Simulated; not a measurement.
# doublet [S2]+ at 6 levels

Aim: a comparison of 6 runs (U-r2SCAN/STO-3G, U-revPBE/STO-3G, U-wB97X/STO-3G, UBLYP/STO-3G, UHSE06/STO-3G, UCCSDT(Q)/STO-3G) of doublet [S2]+. 

The results are computed with an electronic-structure code.

41 further runs of the same task are left out: 19 that didn't finish, 22 set aside as unsound or not needed.

**What is known from experiment.**

Reference works put the equilibrium bond length of gaseous S₂ at 1.889 Å [7] and, rounded, 1.89 Å [8]. The harmonic stretching constant is 725.68 cm⁻¹ for ³²S₂ [7], with 725.6 cm⁻¹ also tabulated [8]; both are harmonic constants, not observed fundamentals. For dissociation into two sulfur atoms, compilations give 102.6 kcal/mol at 298 K [4], a figure that recurs as the S–S bond energy [5], and a D₀ of 4.38 eV [6]. D₀ is counted from the lowest vibrational level to ground-state atoms. A well depth calculated without spin-orbit coupling should therefore exceed it by about 0.09 eV, half from zero-point energy and half from the spin-orbit splitting of the atoms. The compiled enthalpy of formation of the gas is 30.80 ± 0.2 kcal/mol at 0 K [1] and 31.02 kcal/mol at 298.15 K, the latter relative to rhombic sulfur [2]; a third table has 129.03 kJ/mol [3], which falls between them. These enthalpies involve the solid element as well as the molecule, so the dissociation energy is the more direct comparison for a molecular calculation.

The first ionisation energy is compiled as 9.36 eV [9] and 9.4 eV [8], while a photoelectron value of 9.38 eV is quoted from earlier work [10]. The compiled electron affinity is 1.66 eV [11]. Double ionisation was measured by electron-ion coincidence spectroscopy on an effusive vapour from heated HgS, with ion selection used to exclude mercury contamination [10]. Spectra taken at photon energies of 40.81 and 90 eV were very similar and place vertical double ionisation at 27.3 ± 0.8 eV, leading to the ¹Σg⁺ state formed by removing the two outermost πg electrons [10]. By comparison with calculations, the next two dication states were assigned as 1 ³Σu⁺, a weak shoulder with an energy of 28.8 ± 0.8 eV, and 1 ³Δu, a stronger peak near 30.0 ± 0.8 eV [10]. In the charge-separated channel, which yields S⁺ + S⁺, the most prominent feature lies at 30.9 ± 0.8 eV and was identified as 1 ³Πg [10]. The error ranges of neighbouring dication states overlap.

Sources

[1] a printed reference work, on enthalpies of formation of small gas molecules
[2] a printed reference work, on heats and free energies of formation of compounds
[3] a printed reference work, on thermochemical and exergy tables of inorganic chemicals
[4] a printed reference work, on bond dissociation energies of gaseous molecules
[5] a printed reference work, on lone pairs, electronegativity and diatomic bond energies
[6] a printed reference work, on spectroscopic constants of diatomic molecules
[7] a printed reference work, on spectroscopic constants of diatomic molecules
[8] a printed reference work, on atomic polarizabilities and spectroscopic constants of diatomic molecules
[9] a printed reference work, on ionic radii, ionisation potentials and electron affinities
[10] "An experimental and theoretical characterization of the electronic structure of doubly ionised disulfur" (2022, doi:10.1038/s41598-022-16327-8)
[11] a printed reference work, on molecular dipole moments, polarizabilities and electron affinities

This is context; the session makes no direct comparison.

## Step 1: The molecule

The species is [S2]+ (2 atoms), meant as a doublet with charge +1. SMILES of the parent species: `S=S`. The bond length is the one measured for the parent species. That shape belongs to the parent species and isn't relaxed for this state.

Bond lengths: S1–S2 1.889 Å.

## Step 2: A single-point energy at U-r2SCAN/STO-3G (run 1)

molecule.yaml

```yaml
basis:
  gaussian: {orbitals: STO-3G}
crystal:
  periodic: [false, false, false]
  atoms:
    - symbol: S
      position_ang: [0.000000, 0.000000, 0.000000]
    - symbol: S
      position_ang: [0.000000, 0.000000, 1.889200]
total_charge: 1
accuracy: high
magnetization: {spin_polarized: true, initial_magnetization: 1}
hamiltonian: {xc: r2scan}
```

Run with:

```
dft run molecule.yaml --threads 1 --pin off --max-ram 2610MiB --events-out events.jsonl --progress --plain --runs-dir runs
```

Output:

```text
Warning: RAYON_NUM_THREADS=1 ignored (pool sized by the plan → 1); use --threads N
Functional definition: r2SCAN
  name "r2SCAN"
  parameter k0 = 0.174
  parameter k1 = 0.065
  parameter a1 = 4.9479
  exchange = r2scan_x(k0 = k0, k1 = k1, a1 = a1)
  correlation = r2scan_c
299 factors; integrals over basis functions are off by at most 8.3e-9 eV
mean field evaluation 1: about -21422.4642 eV, gradient 2.0e0 eV
mean field evaluation 2: about -21422.5001 eV, gradient 4.6e-1 eV
mean field evaluation 4: about -21422.4747 eV, gradient 7.3e-2 eV
mean field evaluation 8: about -21422.4748 eV, gradient 1.8e-3 eV
mean field evaluation 16: about -21422.4748 eV, gradient 5.6e-8 eV
mean field -21422.47476558 eV, -787.2614269601 hartree, gradient 5.4e-11 eV, S^2 0.750168; 2 other end points of the search recorded, 0 dependent functions left out
reference -21422.47476594 eV, -787.2614269734 hartree; 16, 15 occupied and 2, 3 virtual orbitals, 299 factors
Total energy: -21422.47476594 eV, -787.2614269734 hartree
```

It took 3.9 s on 1 thread of Arm Neoverse V2, shared host; peak memory 0.18 GiB.

## Step 3: A single-point energy at U-revPBE/STO-3G (run 2)

molecule.yaml

```yaml
crystal:
  periodic: [false, false, false]
  atoms:
    - {symbol: S, position_ang: [0.000000, 0.000000, 0.000000]}
    - {symbol: S, position_ang: [0.000000, 0.000000, 1.889200]}
basis:
  gaussian:
    orbitals: STO-3G
total_charge: 1
magnetization:
  spin_polarized: true
  initial_magnetization: 1
hamiltonian:
  xc: {name: revPBE}
accuracy: high
```

Run with:

```
dft run molecule.yaml --threads 1 --pin off --max-ram 2610MiB --events-out events.jsonl --progress --plain --runs-dir runs
```

Output:

```text
Warning: RAYON_NUM_THREADS=1 ignored (pool sized by the plan → 1); use --threads N
Functional definition: revPBE
  name "revPBE"
  parameter kappa = 1.245
  parameter beta = 0.06672455060314922
  exchange = pbe_x(kappa = kappa, mu = beta*pi^2/3)
  correlation = pbe_c(beta = beta)
299 factors; integrals over basis functions are off by at most 8.3e-9 eV
mean field evaluation 1: about -21419.4643 eV, gradient 2.2e0 eV
mean field evaluation 2: about -21419.5067 eV, gradient 6.4e-1 eV
mean field evaluation 4: about -21419.5106 eV, gradient 1.7e-1 eV
mean field evaluation 8: about -21419.4965 eV, gradient 2.7e-1 eV
mean field evaluation 16: about -21419.4643 eV, gradient 2.2e0 eV
mean field evaluation 32: about -21419.4965 eV, gradient 2.7e-1 eV
mean field -21419.49444560 eV, -787.1519022210 hartree, gradient 1.1e-8 eV, S^2 0.750067; 1 other end points of the search recorded, 0 dependent functions left out
reference -21419.49444699 eV, -787.1519022720 hartree; 16, 15 occupied and 2, 3 virtual orbitals, 299 factors
Total energy: -21419.49444699 eV, -787.1519022720 hartree
```

It took 1.6 s on 1 thread of Arm Neoverse V2, shared host; peak memory 0.1 GiB.

Runs 3 to 5 aren't shown in full; the table further down has their settings and results.

## Step 4: The energy at UCCSDT(Q)/STO-3G (run 6)

run.yaml

```yaml
crystal:
  periodic: [false, false, false]
  atoms:
    - {symbol: S, position_ang: [0.000000, 0.000000, 0.000000]}
    - {symbol: S, position_ang: [0.000000, 0.000000, 1.889200]}
basis:
  gaussian: {orbitals: STO-3G}
total_charge: 1
magnetization: {spin_polarized: true, initial_magnetization: 1}
correlation: {method: ccsdt_q, frozen_orbitals: {S: 5}}
accuracy: high
scf: {omitted_lower_state_checks: [cluster_reference, increment]}
```

Run with:

```
dft run run.yaml --threads 1 --pin off --max-ram 2610MiB --events-out events.jsonl --progress --plain --runs-dir runs
```

Output:

```text
Warning: RAYON_NUM_THREADS=1 ignored (pool sized by the plan → 1); use --threads N
[... 14 lines left out ...]
10 core orbitals not correlated: weight in the atoms' cores, before any rotation towards them, 1.000 or more for the frozen orbitals, at most 0.000 for the correlated occupied ones
[... 38 lines left out ...]
Total energy: -21393.70975578 eV, -786.2043323477 hartree
Checks for a lower state left out: cluster_reference, increment
```

Wall time 1.8 s (1 thread of Arm Neoverse V2, shared host).

## Step 5: The series

| run | level | frozen core orbitals | energy (Eh) | ⟨S²⟩ | wall time |
| --- | --- | --- | --- | --- | --- |
| 1 | U-r2SCAN/STO-3G | – | -787.261427 | 0.750 | 3.9 s |
| 2 | U-revPBE/STO-3G | – | -787.151902 | 0.750 | 1.6 s |
| 3 | U-wB97X/STO-3G | – | -787.267426 | 0.806 | 17 s |
| 4 | UBLYP/STO-3G | – | -787.227245 | 0.750 | 1.5 s |
| 5 | UHSE06/STO-3G | – | -787.011340 | 0.750 | 1.7 s |
| 6 | UCCSDT(Q)/STO-3G | 10 | -786.204332 | 1.461 | 1.8 s |

## Step 6: What came out

| quantity | value |
| --- | --- |
| run 6: total energy | -786.20433 Eh |
| run 6: correlation energy (10 core orbitals frozen) | -92.2 mEh |
| run 6: ⟨S²⟩ of the reference determinant | 1.461 |
| run 6: T1 diagnostic | 0.113 |

Totals of different functionals can't be ranked against each other. In runs 1, 2, 3, 4, 5, 6 the basis is minimal, so the values are rough. Spin contamination of the reference: run 6 ⟨S²⟩ = 1.46. Where it is this large, the reference is a mixture of spin states, and values that rest on it are in doubt. All runs together took 28 s, the longest 17 s.
